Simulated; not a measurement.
# C₂ClF₃: energies up the ladder

The task, for C₂ClF₃: energies up the ladder.

Program: an electronic-structure code. Level of theory: the levels named in each step. These are calculated values, not measurements.

## Step 1: The starting structure

Bond lengths: F1–C2 1.321 Å, C2–F3 1.321 Å, C2–C4 1.332 Å, C4–F5 1.334 Å, C4–Cl6 1.709 Å. Angles: F1–C2–F3 111.5°, F1–C2–C4 124.8°, F3–C2–C4 123.7°, C2–C4–F5 120.6°, C2–C4–Cl6 124.1°, F5–C4–Cl6 115.3°.

Coordinates:

```xyz
6

F    -1.6746   -0.2461   -1.3064
C    -0.7967   -0.4025   -0.3311
F    -1.1028   -1.4335    0.4358
C     0.2667    0.3745   -0.1350
F     0.5175    1.3996   -0.9505
Cl    1.3906    0.1595    1.1338
```

## Step 2: A rough first relaxation, PBE-D4/def2-SVP

The input, input.yaml:

```yaml
crystal:
  periodic: [false, false, false]
  atoms:
    - { symbol: F, position_ang: [-1.67457, -0.24612, -1.30643] }
    - { symbol: C, position_ang: [-0.79672, -0.40249, -0.33109] }
    - { symbol: F, position_ang: [-1.10283, -1.43348, 0.4358] }
    - { symbol: C, position_ang: [0.26672, 0.37449, -0.13504] }
    - { symbol: F, position_ang: [0.51754, 1.39964, -0.95048] }
    - { symbol: Cl, position_ang: [1.39056, 0.15951, 1.1338] }
basis:
  gaussian: { orbitals: def2-SVP }
hamiltonian:
  xc: pbe
  dispersion: d4
relax:
  f_tol: 0.03
  max_steps: 200
```

The run is started by

```sh
> dft run input.yaml --threads 4 --pin off --max-ram 10240MiB --backend cpu --events-out ev --progress --plain --runs-dir out
```

The runs that follow: Relaxation, PBE0-D4/def2-TZVPP; Frequencies, PBE0-D4/def2-TZVPP; Single point, PBE-D4/def2-TZVPP; Single point, r2SCAN-D4/def2-TZVPP; Single point, B3LYP-D4/def2-TZVPP; Single point, wB97M-V/def2-TZVPP; Single point, B2PLYP/def2-TZVPP; Single point, LDA/def2-TZVPP; Single point, PBE0-D4/def2-SVP; Single point, PBE-D4/def2-SVP; Single point, CCSD(T)/def2-TZVPP; Single point, MP2/def2-QZVPP; The cation of multiplicity 2 at the same geometry, PBE0-D4/def2-TZVPP; The cation of multiplicity 2 at the same geometry, PBE-D4/def2-TZVPP; The cation of multiplicity 2 at the same geometry, r2SCAN-D4/def2-TZVPP; The cation of multiplicity 2 at the same geometry, B3LYP-D4/def2-TZVPP; The cation of multiplicity 2 at the same geometry, wB97M-V/def2-TZVPP; The cation of multiplicity 2 at the same geometry, B2PLYP/def2-TZVPP; The cation of multiplicity 2 at the same geometry, CCSD(T)/def2-TZVPP; The cation of multiplicity 2 at the same geometry, MP2/def2-QZVPP.

Before running it: what results should come out? Wanted: F1–C2 at PBE0-D4/def2-TZVPP; C2–F3 at PBE0-D4/def2-TZVPP; C2–C4 at PBE0-D4/def2-TZVPP; frequencies at PBE0-D4/def2-TZVPP; vertical ionisation energy, CCSD(T)/CBS.

As calculated:

```
                               quantity             value
            F1–C2 at PBE0-D4/def2-TZVPP           1.308 Å
            C2–F3 at PBE0-D4/def2-TZVPP           1.307 Å
            C2–C4 at PBE0-D4/def2-TZVPP           1.324 Å
      frequencies at PBE0-D4/def2-TZVPP  173 to 1867 cm⁻¹
vertical ionisation energy, CCSD(T)/CBS         10.244 eV
```

Against the measured dipole moment of C2ClF3, 0.58 D (NIST CCCBDB Release 22 (SRD 101), experimental dipoles), the calculated 0.43 D is off by -26.6 %. That is PBE0-D4/def2-TZVPP. No mode is imaginary, so the geometry is a minimum. For the vertical ionisation energy, MP2/def2-QZVPP comes nearest to CCSD(T)/CBS (-0.03 eV) and PBE-D4/def2-TZVPP is farthest (-0.73 eV). Against the measured ionisation energy of C2ClF3, 9.81 eV (a printed reference work, data compilation), the calculated 10.24 eV is off by +0.43 eV. The calculated value is vertical, without zero-point energy; a measured adiabatic one lies lower.

**Sources of the measured values.**

From NIST CCCBDB Release 22 (SRD 101), experimental dipoles, for the gas of C2ClF3: dipole moment 0.58 D.

A printed reference work, data compilation reports, for the gas of C2ClF3: ionisation energy 9.81 ± 0.03 eV.

Run times: 21 of the runs behind this (inputs of 6 atoms) needed 0.88 s to 3.6 min of wall time each (median 6.4 s), on 4 threads of Arm Neoverse N1. Among them: PBE-D4/def2-SVP single point, 0.88 s; LDA/def2-TZVPP single point, 1.3 s; B3LYP-D4/def2-TZVPP single point, 2.9 s; wB97M-V/def2-TZVPP single point, 8 s; PBE0-D4/def2-TZVPP relaxation, 35 s; PBE0-D4/def2-TZVPP vibrational analysis, 82 s. Each time covers all that its run computed. The hosts were shared, and the program was a development build.
